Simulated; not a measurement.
# MnO (Manganosite): lattice vibrations and screening, part 2 of 3

This session takes MnO (Manganosite) and sets out to relax the cell, tighten the relaxation for response calculations and get the zone-centre modes.

DFT PBE+U, scalar-relativistic, plane waves, PAW.

### Step 3. Coarse relaxation

Input file input.yaml:

```yaml
crystal:
  lattice:
    - [0.0, 2.223, 2.223]
    - [2.223, 0.0, 2.223]
    - [2.223, 2.223, 0.0]
  atoms:
    - { symbol: Mn, position: [0.0, 0.0, 0.0], spin: 4.7 }
    - { symbol: O, position: [0.5, 0.5, 0.5], spin: 0.2 }
basis:
  ecutwfc: 420
kpoints:
  mp_grid: { grid: [8, 8, 8] }
hamiltonian:
  xc: pbe
  hubbard: { sites: [{ species: Mn, l: d, u_eff: 3.9 }] }
scf:
  occupations: { method: gaussian, width: 0.1 }
output:
  forces: true
  stress: true
  eigenvalues: true
  populations: true
magnetization:
  spin_polarized: true
relax:
  adjacent_minimum: "off"
  f_tol: 0.05
  max_steps: 80
  cell: { stress_tol: 0.5 }
```

Command:

```bash
$ dft run input.yaml --threads 1 --pin off --max-ram 2560MiB --backend cpu --events-out ev --progress --plain --runs-dir out
```

The program printed:

```text
Warning: RAYON_NUM_THREADS=1 ignored (pool sized by the plan → 1); use --threads N
Mn: projections on atomic orbitals take those of the free atom [Ne] 3s2 3p6 3d5 4s2, of charge +0.00 (hamiltonian.pseudopotentials.projection_atoms); the dataset's partial waves leave at most 9.0e-7 of an orbital's norm unspanned inside its sphere
O: projections on atomic orbitals take those of the free atom [He] 2s2 2p4, of charge +0.00 (hamiltonian.pseudopotentials.projection_atoms); the dataset's partial waves leave at most 1.9e-8 of an orbital's norm unspanned inside its sphere
Engine: dft, x86_64-unknown-linux-gnu
Pseudopotentials: kind: paw
Pseudopotential: Mn, paw, valence charge 15, recommended cutoff 420 eV (normal), Mn.paw
Pseudopotential: O, paw, valence charge 6, recommended cutoff 420 eV (normal), O.paw
Functional definition: PBE
  parameter kappa = 0.804
  parameter beta = 0.06672455060314922
  exchange = pbe_x(kappa = kappa, mu = beta*pi^2/3)
  correlation = pbe_c(beta = beta)
Crystal: 2 atoms, lattice volume = 21.971 Å³
Basis set: ecut = 420 eV, 411 PW (Γ), exchange–correlation on 48×48×48 points (8 copies of the dense FFT grid, shifted against one another)
Bands: 17, of which v1, the nominal top of the filled ones, is band 11 counted from 1 (10 counted from 0)
Symmetry: 48 space group operations
Space group: Fm-3m (ITA 225), of the structure as read, at distance tolerance 2.8e-5 Å
Magnetic group: BNS 225.116 (UNI 1618), of the structure as read, at distance tolerance 2.8e-5 Å
k-points: 29 of 512
Non-local potential: Mn, projectors of the file, l = 0: 3, l = 1: 2, l = 2: 3, l = 3: 1
Non-local potential: O, projectors of the file, l = 0: 2, l = 1: 2, l = 2: 1
PAW form: soft (Blöchl's): semilocal exchange-correlation on the pseudo side does not see the compensation charge
PAW one-centre angular grid: Mn, 590 points (default); XC on 64 Gauss nodes
PAW one-centre angular grid: O, 110 points (default); XC on 64 Gauss nodes
Initial density: superposition of atomic densities (chi_scale 0.1, normalization cell, long waves kept (reshape's long-wave potential 0.00 eV rms))
Starting moments: Σ|m| = 4.9 μB on 2 of 2 sites
Initial wavefunctions: pseudopotential atomic-orbital guess
Functional: x = pbe(κ = 0.804, μ = 0.2195149727645171), c = pbe(β = 0.06672455060314922)
SCF iter   1: F=—  HF=-4466.797962 eV  |F-HF|=—  |Δ(HF+E_count)|=         —  Δρ=1.16e-1 (↑1.16e-1 ↓6.42e-2)  dr2=5.11e0  dr2_m=3.15e-1  M=4.985 μB ∫|m|=4.985 μB  β_m=1.00  ethr=3.10e-3  ⟨swp⟩=3.7  Hψ=3967  notcnv=0
preconditioner: auto → none  [insulator: Δε(μ)=0.105 eV  Ē_g=13.980 eV  σ=0.100 eV  W_gap=0.53  n_scr=8 (ndim 8)  ℏωp=28.6 eV  f_vac=0.000  D(μ)=0.22/eV (n_scr^D=0)  ε∞_Penn≈5.2]
SCF iter   2: F=—  HF=-4465.553854 eV  |F-HF|=—  |Δ(HF+E_count)|=    1.24e0  Δρ=2.75e-2 (↑2.61e-2 ↓2.75e-2)  dr2=4.30e-1  dr2_m=4.03e-2  M=5.000 μB ∫|m|=5.000 μB  β_m=0.30  ethr=3.10e-3  ⟨swp⟩=2.9  Hψ=2541  notcnv=0  defer=75
SCF iter   3: F=—  HF=-4465.498462 eV  |F-HF|=—  |Δ(HF+E_count)|=   5.54e-2  Δρ=1.62e-2 (↑1.62e-2 ↓1.21e-2)  dr2=7.55e-2  dr2_m=1.59e-2  M=5.000 μB ∫|m|=5.000 μB  β_m=0.30  ethr=2.05e-3  ⟨swp⟩=2.0  Hψ=1520  notcnv=0  defer=75
SCF iter   4: F=—  HF=-4465.509594 eV  |F-HF|=—  |Δ(HF+E_count)|=   1.11e-2  Δρ=8.97e-3 (↑8.97e-3 ↓7.86e-3)  dr2=1.08e-2  dr2_m=7.43e-3  M=5.000 μB ∫|m|=5.000 μB  β_m=0.30  ethr=3.60e-4  ⟨swp⟩=2.5  Hψ=1547  notcnv=0  defer=75
SCF iter   5: F=—  HF=-4465.521008 eV  |F-HF|=—  |Δ(HF+E_count)|=   1.14e-2  Δρ=5.84e-3 (↑4.35e-3 ↓5.84e-3)  dr2=7.84e-4  dr2_m=5.18e-3  M=5.000 μB ∫|m|=5.000 μB  β_m=0.30  ethr=5.14e-5  ⟨swp⟩=2.1  Hψ=1532  notcnv=0  defer=75
Mixer restart at iter 5: flushing history
spin-set hold released at iteration 5 (site moments contracting): the magnetisation degrees of freedom join the quasi-Newton model from the next iteration; the mixer history was flushed
SCF iter   6: F=—  HF=-4465.525758 eV  |F-HF|=—  |Δ(HF+E_count)|=   4.75e-3  Δρ=3.94e-3 (↑3.66e-3 ↓3.94e-3)  dr2=9.45e-5  dr2_m=2.88e-3  M=5.000 μB ∫|m|=5.000 μB  β_m=0.64  ethr=3.74e-6  ⟨swp⟩=2.1  Hψ=1239  notcnv=0  defer=75
SCF iter   7: F=—  HF=-4465.532103 eV  |F-HF|=—  |Δ(HF+E_count)|=   6.35e-3  Δρ=2.83e-3 (↑1.33e-3 ↓2.83e-3)  dr2=3.00e-3  dr2_m=1.89e-4  M=5.000 μB ∫|m|=5.000 μB  β_m=0.49  ethr=4.50e-7  ⟨swp⟩=2.2  Hψ=1754  notcnv=0  defer=75
SCF iter   8: F=—  HF=-4465.531474 eV  |F-HF|=—  |Δ(HF+E_count)|=   6.29e-4  Δρ=5.30e-4 (↑5.30e-4 ↓5.07e-4)  dr2=1.78e-7  dr2_m=5.41e-5  M=5.000 μB ∫|m|=5.000 μB  β_m=0.74  ethr=4.50e-7  ⟨swp⟩=2.1  Hψ=1507  notcnv=0  defer=75
SCF iter   9: F=—  HF=-4465.531518 eV  |F-HF|=—  |Δ(HF+E_count)|=   4.41e-5  Δρ=2.09e-4 (↑2.09e-4 ↓7.92e-5)  dr2=6.00e-6  dr2_m=2.75e-6  M=5.000 μB ∫|m|=5.000 μB  β_m=0.68  ethr=8.46e-10  ⟨swp⟩=3.1  Hψ=1957  notcnv=0  defer=75
SCF iter  10: F=—  HF=-4465.531517 eV  |F-HF|=—  |Δ(HF+E_count)|=   1.11e-6  Δρ=5.50e-5 (↑5.50e-5 ↓3.21e-5)  dr2=5.99e-7  dr2_m=1.51e-7  M=5.000 μB ∫|m|=5.000 μB  β_m=0.57  ethr=8.46e-10  ⟨swp⟩=3.1  Hψ=1755  notcnv=0  defer=75
SCF iter  11: F=-4465.531517 eV  HF=-4465.531517 eV  |F-HF|=1.24e-8  |Δ(HF+E_count)|=   2.05e-7  Δρ=1.40e-5 (↑1.40e-5 ↓9.19e-6)  dr2=2.04e-8  dr2_m=1.90e-8  M=5.000 μB ∫|m|=5.000 μB  ethr=4.76e-10  ⟨swp⟩=4.4  Hψ=4517  notcnv=0
SCF 1 converged in 11 iterations: F = -4465.531517 eV  dr2 = 2.04e-8
relax step   1: F+E_penalty+E_count = -4465.53151679 eV  Δ(F+E_penalty+E_count) = +0.000e0 eV  max|allowed force component| = 7.790e-30 eV/Å  Δτ_max = 0.0000 Å  P = +9.318 GPa  Ω = 21.971 Å³  (11 SCF iters, dr2 threshold 1.00e-7 eV, accepted)
Crystal: 2 atoms, lattice volume = 22.926 Å³
Basis set: ecut = 420 eV, 459 PW (Γ), exchange–correlation on 48×48×48 points (8 copies of the dense FFT grid, shifted against one another)
Initial density: handed on by an earlier stage of this run
Starting moments: Σ|m| = 4.9 μB on 2 of 2 sites; this step starts from the density that it was given
Initial wavefunctions: those handed on with the density
iter 1 solved again at ethr=2.49e-5 eV; its pass at ethr=3.10e-3 eV (dr2=5.24e-3 eV) is discarded
SCF iter   1: F=—  HF=-4465.561877 eV  |F-HF|=—  |Δ(HF+E_count)|=         —  Δρ=3.17e-3 (↑3.17e-3 ↓2.32e-3)  dr2=5.22e-3  dr2_m=4.44e-4  M=5.000 μB ∫|m|=5.000 μB  β_m=0.30  ethr=2.49e-5  ⟨swp⟩=1.2  Hψ=5847  notcnv=0
preconditioner: auto → none  [insulator: Δε(μ)=1.075 eV  Ē_g=14.158 eV  σ=0.100 eV  W_gap=0.93  n_scr=8 (ndim 8)  ℏωp=28.0 eV  f_vac=0.000  D(μ)=0.06/eV (n_scr^D=0)  ε∞_Penn≈4.9]
SCF iter   2: F=—  HF=-4465.560594 eV  |F-HF|=—  |Δ(HF+E_count)|=   1.28e-3  Δρ=1.64e-3 (↑1.64e-3 ↓1.33e-3)  dr2=8.54e-4  dr2_m=2.31e-4  M=5.000 μB ∫|m|=5.000 μB  β_m=0.37  ethr=2.48e-5  ⟨swp⟩=2.3  Hψ=1488  notcnv=0
SCF iter   3: F=—  HF=-4465.560700 eV  |F-HF|=—  |Δ(HF+E_count)|=   1.05e-4  Δρ=9.35e-4 (↑7.92e-4 ↓9.35e-4)  dr2=1.43e-4  dr2_m=1.08e-4  M=5.000 μB ∫|m|=5.000 μB  β_m=0.48  ethr=4.07e-6  ⟨swp⟩=2.2  Hψ=1334  notcnv=0
SCF iter   4: F=—  HF=-4465.560820 eV  |F-HF|=—  |Δ(HF+E_count)|=   1.21e-4  Δρ=6.09e-4 (↑6.09e-4 ↓2.34e-4)  dr2=6.97e-5  dr2_m=2.20e-5  M=5.000 μB ∫|m|=5.000 μB  β_m=0.48  ethr=6.79e-7  ⟨swp⟩=2.0  Hψ=1280  notcnv=0
SCF iter   5: F=—  HF=-4465.560835 eV  |F-HF|=—  |Δ(HF+E_count)|=   1.44e-5  Δρ=1.12e-4 (↑7.32e-5 ↓1.12e-4)  dr2=5.68e-7  dr2_m=1.60e-6  M=5.000 μB ∫|m|=5.000 μB  β_m=0.73  ethr=3.32e-7  ⟨swp⟩=2.3  Hψ=1475  notcnv=0
SCF iter   6: F=-4465.560836 eV  HF=-4465.560836 eV  |F-HF|=1.71e-8  |Δ(HF+E_count)|=   7.89e-7  Δρ=1.59e-5 (↑1.27e-5 ↓1.59e-5)  dr2=1.14e-8  dr2_m=4.13e-8  M=5.000 μB ∫|m|=5.000 μB  ethr=9.52e-10  ⟨swp⟩=5.5  Hψ=4459  notcnv=0
SCF 2 converged in 6 iterations: F = -4465.560836 eV  dr2 = 1.14e-8
relax step   2: F+E_penalty+E_count = -4465.56083557 eV  Δ(F+E_penalty+E_count) = -2.932e-2 eV  max|allowed force component| = 6.475e-30 eV/Å  Δτ_max = 0.0000 Å  P = +1.986 GPa  Ω = 22.926 Å³  energy of the carried Pulay correction = -3.621e-3 eV  (6 SCF iters, dr2 threshold 2.00e-7 eV, accepted)
Crystal: 2 atoms, lattice volume = 23.199 Å³
iter 1 solved again at ethr=1.56e-6 eV; its pass at ethr=3.10e-3 eV (dr2=3.27e-4 eV) is discarded
SCF iter   1: F=—  HF=-4465.561717 eV  |F-HF|=—  |Δ(HF+E_count)|=         —  Δρ=8.57e-4 (↑8.57e-4 ↓6.45e-4)  dr2=4.01e-4  dr2_m=3.39e-5  M=5.000 μB ∫|m|=5.000 μB  β_m=0.30  ethr=1.56e-6  ⟨swp⟩=2.1  Hψ=5268  notcnv=0
preconditioner: auto → none  [insulator: Δε(μ)=1.082 eV  Ē_g=14.064 eV  σ=0.100 eV  W_gap=0.91  n_scr=8 (ndim 8)  ℏωp=27.8 eV  f_vac=0.000  D(μ)=0.06/eV (n_scr^D=0)  ε∞_Penn≈4.9]
SCF iter   2: F=—  HF=-4465.561613 eV  |F-HF|=—  |Δ(HF+E_count)|=   1.05e-4  Δρ=4.58e-4 (↑4.58e-4 ↓3.60e-4)  dr2=6.40e-5  dr2_m=1.77e-5  M=5.000 μB ∫|m|=5.000 μB  β_m=0.37  ethr=1.56e-6  ⟨swp⟩=2.0  Hψ=1384  notcnv=0
SCF iter   3: F=—  HF=-4465.561620 eV  |F-HF|=—  |Δ(HF+E_count)|=   7.38e-6  Δρ=2.59e-4 (↑2.25e-4 ↓2.59e-4)  dr2=1.15e-5  dr2_m=8.52e-6  M=5.000 μB ∫|m|=5.000 μB  β_m=0.47  ethr=3.05e-7  ⟨swp⟩=2.2  Hψ=1351  notcnv=0
SCF iter   4: F=—  HF=-4465.561629 eV  |F-HF|=—  |Δ(HF+E_count)|=   9.03e-6  Δρ=1.66e-4 (↑1.66e-4 ↓6.57e-5)  dr2=4.65e-6  dr2_m=1.83e-6  M=5.000 μB ∫|m|=5.000 μB  β_m=0.48  ethr=5.45e-8  ⟨swp⟩=2.0  Hψ=1271  notcnv=0
SCF iter   5: F=-4465.561630 eV  HF=-4465.561630 eV  |F-HF|=3.48e-8  |Δ(HF+E_count)|=   1.44e-6  Δρ=3.16e-5 (↑2.05e-5 ↓3.16e-5)  dr2=4.65e-8  dr2_m=1.28e-7  M=5.000 μB ∫|m|=5.000 μB  ethr=9.52e-10  ⟨swp⟩=3.5  Hψ=4387  notcnv=0
SCF 3 converged in 5 iterations: F = -4465.561630 eV  dr2 = 4.65e-8
relax step   3: F+E_penalty+E_count = -4465.56163049 eV  Δ(F+E_penalty+E_count) = -7.949e-4 eV  max|allowed force component| = 2.630e-30 eV/Å  Δτ_max = 0.0000 Å  P = +0.146 GPa  Ω = 23.199 Å³  energy of the carried Pulay correction = -4.628e-3 eV  (5 SCF iters, dr2 threshold 2.00e-7 eV, accepted)
[... 10 lines left out ...]
relax step   4: F+E_penalty+E_count = -4465.56777565 eV  Δ(F+E_penalty+E_count) = -6.145e-3 eV  max|allowed force component| = 1.039e-29 eV/Å  Δτ_max = 0.0000 Å  P = +0.543 GPa  Ω = 23.199 Å³  stress off target by 5.43e-1 GPa  SCF on the basis re-selected at this cell (its energy is not comparable with the rows above)  (6 SCF iters)
[... 10 lines left out ...]
relax step   5: F+E_penalty+E_count = -4465.56761970 eV  Δ(F+E_penalty+E_count) = +1.560e-4 eV  max|allowed force component| = 4.635e-30 eV/Å  Δτ_max = 0.0000 Å  P = +0.035 GPa  Ω = 23.280 Å³  energy of the carried Pulay correction = -3.028e-4 eV  (5 SCF iters, dr2 threshold 2.00e-7 eV, accepted)
iter 1 solved again at ethr=1.53e-9 eV; its pass at ethr=3.10e-3 eV (dr2=3.22e-7 eV) is discarded
SCF iter   1: F=—  HF=-4465.567853 eV  |F-HF|=—  |Δ(HF+E_count)|=         —  Δρ=1.70e-5 (↑1.21e-5 ↓1.70e-5)  dr2=2.80e-8  dr2_m=1.27e-8  M=5.000 μB ∫|m|=5.000 μB  β_m=0.30  ethr=1.53e-9  ⟨swp⟩=3.0  Hψ=7027  notcnv=0
SCF iter   2: F=—  HF=-4465.567853 eV  |F-HF|=—  |Δ(HF+E_count)|=   1.11e-8  Δρ=1.02e-5 (↑9.44e-6 ↓1.02e-5)  dr2=1.14e-8  dr2_m=7.53e-9  M=5.000 μB ∫|m|=5.000 μB  β_m=0.52  ethr=1.33e-10  ⟨swp⟩=2.1  Hψ=1332  notcnv=0
SCF iter   3: F=—  HF=-4465.567853 eV  |F-HF|=—  |Δ(HF+E_count)|=   1.85e-8  Δρ=6.91e-6 (↑2.54e-6 ↓6.91e-6)  dr2=1.23e-8  dr2_m=1.41e-9  M=5.000 μB ∫|m|=5.000 μB  β_m=0.44  ethr=5.43e-11  ⟨swp⟩=2.0  Hψ=1348  notcnv=0
SCF iter   4: F=-4465.567853 eV  HF=-4465.567853 eV  |F-HF|=1.46e-10  |Δ(HF+E_count)|=   1.29e-9  Δρ=1.57e-6 (↑1.57e-6 ↓1.00e-6)  dr2=6.88e-11  dr2_m=3.25e-10  M=5.000 μB ∫|m|=5.000 μB  ethr=9.52e-12  ⟨swp⟩=2.4  Hψ=3131  notcnv=0
SCF 6 converged in 4 iterations: F = -4465.567853 eV  dr2 = 6.88e-11
relax step   6: F+E_penalty+E_count = -4465.56785342 eV  Δ(F+E_penalty+E_count) = -2.337e-4 eV  max|allowed force component| = 4.569e-30 eV/Å  Δτ_max = 0.0000 Å  P = +0.044 GPa  Ω = 23.280 Å³  stress off target by 4.37e-2 GPa  SCF on the basis re-selected at this cell (its energy is not comparable with the rows above)  (4 SCF iters)
basis re-selected at this cell: Δ(F+E_penalty+E_count) = -2.337e-4 eV, ΔP = +0.009 GPa vs the last step (what re-selecting the basis moved, of the pressure what is left beyond the Pulay correction that the steps carried, after the strain that the cell walked since its last selection, with what the two solves' SCF thresholds leave and, on support functions, any second-order correction that the steps lacked; it is no measure of the basis error at this ecutwfc). This SCF's stress stands 4.37e-2 GPa from its target on what of the cell is left free (relax.cell.stress_tol is 5.00e-1 GPa) and its largest allowed force component is 4.57e-30 eV/Å (relax.f_tol is 5.00e-2 eV/Å): within both
SCF converged after 4 iterations
Magnetization: 5.0000 μB (13.0000 up, 8.0000 down)
Absolute magnetization: 5.0000 μB (∫|ρ↑−ρ↓|, with the PAW one-centre terms)
Spin contamination: 0.0059 ħ² per cell (⟨S²⟩ above its minimum at these occupations)
Per-site moments (μB) at R_I (Å): [(4.322547076659678, 0.9348536317192789), (0.16046095270344765, 0.9348536317192789)]
Free energy (F): -4465.567853 eV
Harris-Foulkes:  -4465.567853 eV  (|F-HF|=1.46e-10)
Internal energy: -4465.567558 eV  (E = F + TS)
E sigma→0 (E₀):  -4465.567706 eV
Entropy (-TS):   -0.000295 eV (-0.147 meV/atom)
Fermi energy:    11.742381 eV
--- Per-component energies (eV) ---
  E_band       = -276.013758
  E_kinetic    = 471.858911
  E_local      = -2296.692266  (includes V_loc(G=0)·N_el)
  E_nonlocal   = 303.300170
  E_hartree    = 918.068394
  E_xc         = -184.044591
  E_vxc        = -235.044352  (∫ρ·V_xc dr)
  E_hubbard    = 0.482667  (on-site DFT+U / exact-exchange correction)
  E_vhub       = -9.245566  (the Hubbard potential's part of the band-sum identity)
  E_paw        = -1466.155792  (= ΣΔE_a)
  E_vpaw       = -346.329956  (= ΣTr[D̂ρ^β])
  E_aug_tail   = 0.002402  (compensation charges beyond the density's cutoff)
  E_ewald      = -2212.387454
  E_smearing   = -0.000295  (= −TS)
  E_closure    = -0.000000  (closes the sum)
  Σ components = -4465.567853   (vs F -4465.567853, Δ=0.00e0)
--- Forces (eV/Å), atoms counted from 1 ---
  atom   1  Mn    -0.00000000     0.00000000     0.00000000
  atom   2  O      0.00000000    -0.00000000    -0.00000000
  max |Σ_I F_I| component: 7.69e-30 eV/Å
--- Stress (GPa, compression-positive) ---
        0.043656      -0.000000      -0.000000
       -0.000000       0.043656       0.000000
       -0.000000       0.000000       0.043656
  P = ⅓ Tr σ = 0.0437 GPa (0.437 kbar)
--- Band table (eV; the first three rows and the last of 58) ---
  k-point 0 ↑: bands = ["-69.5498", "-38.2842", "-38.2842", "-38.2842", "-7.1018", "7.0406", "7.0406", "7.0406", "7.5258", "7.5258", "9.2336", "9.2336", "9.2336", "11.6531", "26.1092", "28.0946", "28.0946"]
  k-point 1 ↑: bands = ["-69.5492", "-38.2914", "-38.2851", "-38.2851", "-6.9808", "6.7040", "6.9080", "6.9080", "7.2732", "7.2732", "8.6155", "9.7854", "9.7854", "12.7366", "24.3925", "27.4491", "27.4491"]
  k-point 2 ↑: bands = ["-69.5478", "-38.3086", "-38.2875", "-38.2875", "-6.6726", "5.5960", "6.2412", "6.2412", "7.4700", "7.4700", "8.4400", "10.6771", "10.6771", "14.3673", "21.9204", "25.7554", "25.7554"]
  k-point 28 ↓: bands = ["-64.4837", "-33.3554", "-33.3554", "-33.3398", "-5.7613", "7.3378", "7.3378", "7.8605", "15.4138", "15.4138", "16.0051", "16.5729", "16.6441", "20.9067", "21.8622", "21.8622", "24.3755"]
Occupation matrices written to <dir>
--- Relaxed structure (4 steps of the walk, 4 accepted, 2 SCFs on fresh bases) ---
  F+E_penalty+E_count = -4465.56785342 eV   max|allowed force component| = 4.569e-30 eV/Å   (the final SCF, on the basis selected at the relaxed cell)
  cell:  # Å, volume = 23.2803 Å³
    - [-4.044451551110874e-34, 2.266311834470979, 2.266311834470979]
    - [2.266311834470979, 4.1399897767276665e-34, 2.266311834470979]
    - [2.266311834470979, 2.266311834470979, -3.821529024671692e-34]
  atoms:
    - { symbol: Mn, position: [-7.896558242124863e-36, 8.573406091450929e-36, 1.6244348383814953e-35] }
    - { symbol: O, position: [0.5, 0.5, 0.5] }
--- Löwdin populations: 2 sites ---
  site symbol       q [e]    m [muB]
     0     Mn     13.7432     4.7762
     1      O      7.1262     0.2015
  spilling = 0.006221 (of n_electrons = 21.000000)
```

Run time: 6.7 s. Hardware: 1 thread of Intel Xeon 6975P-C (Granite Rapids), shared host; peak memory 0.37 GiB.

The steps of the relaxation:

| step | energy from step 1 (eV/cell) | largest force component (eV/Å) | pressure (GPa) | volume (Å³) |
| --- | --- | --- | --- | --- |
| 1 | 0.0000 | 0.0000 | 9.32 | 21.97 |
| 2 | -0.0293 | 0.0000 | 1.99 | 22.93 |
| 3 | -0.0301 | 0.0000 | 0.15 | 23.20 |
| 4 | -0.0363 | 0.0000 | 0.54 | 23.20 |
| 5 | -0.0361 | 0.0000 | 0.04 | 23.28 |
| 6 | -0.0363 | 0.0000 | 0.04 | 23.28 |

Step 1 is the start. Steps 4, 6 each repeat the geometry before them on a plane-wave basis chosen anew, so the energy can jump there without any move.

Lengths and angles in the start's conventional setting:

|  | before | after | change |
| --- | --- | --- | --- |
| a (Å) | 4.446 | 4.533 | +1.9 % |
| b (Å) | 4.446 | 4.533 | +1.9 % |
| c (Å) | 4.446 | 4.533 | +1.9 % |
| volume (Å³/atom) | 10.99 | 11.64 | +6.0 % |
| shortest distance (Å) | 2.223 | 2.266 | +1.9 % |
| space group (0.01 Å) | Fm-3m | Fm-3m | same |

Forces and stress were held to the start's 48 operations: a distortion of lower symmetry was not tested.

Per atom:

```csv
atom,moment in the atom's sphere (μB),Löwdin electrons
Mn1,4.32,13.74
O2,0.16,7.13
```

[end of part 2 of 3]
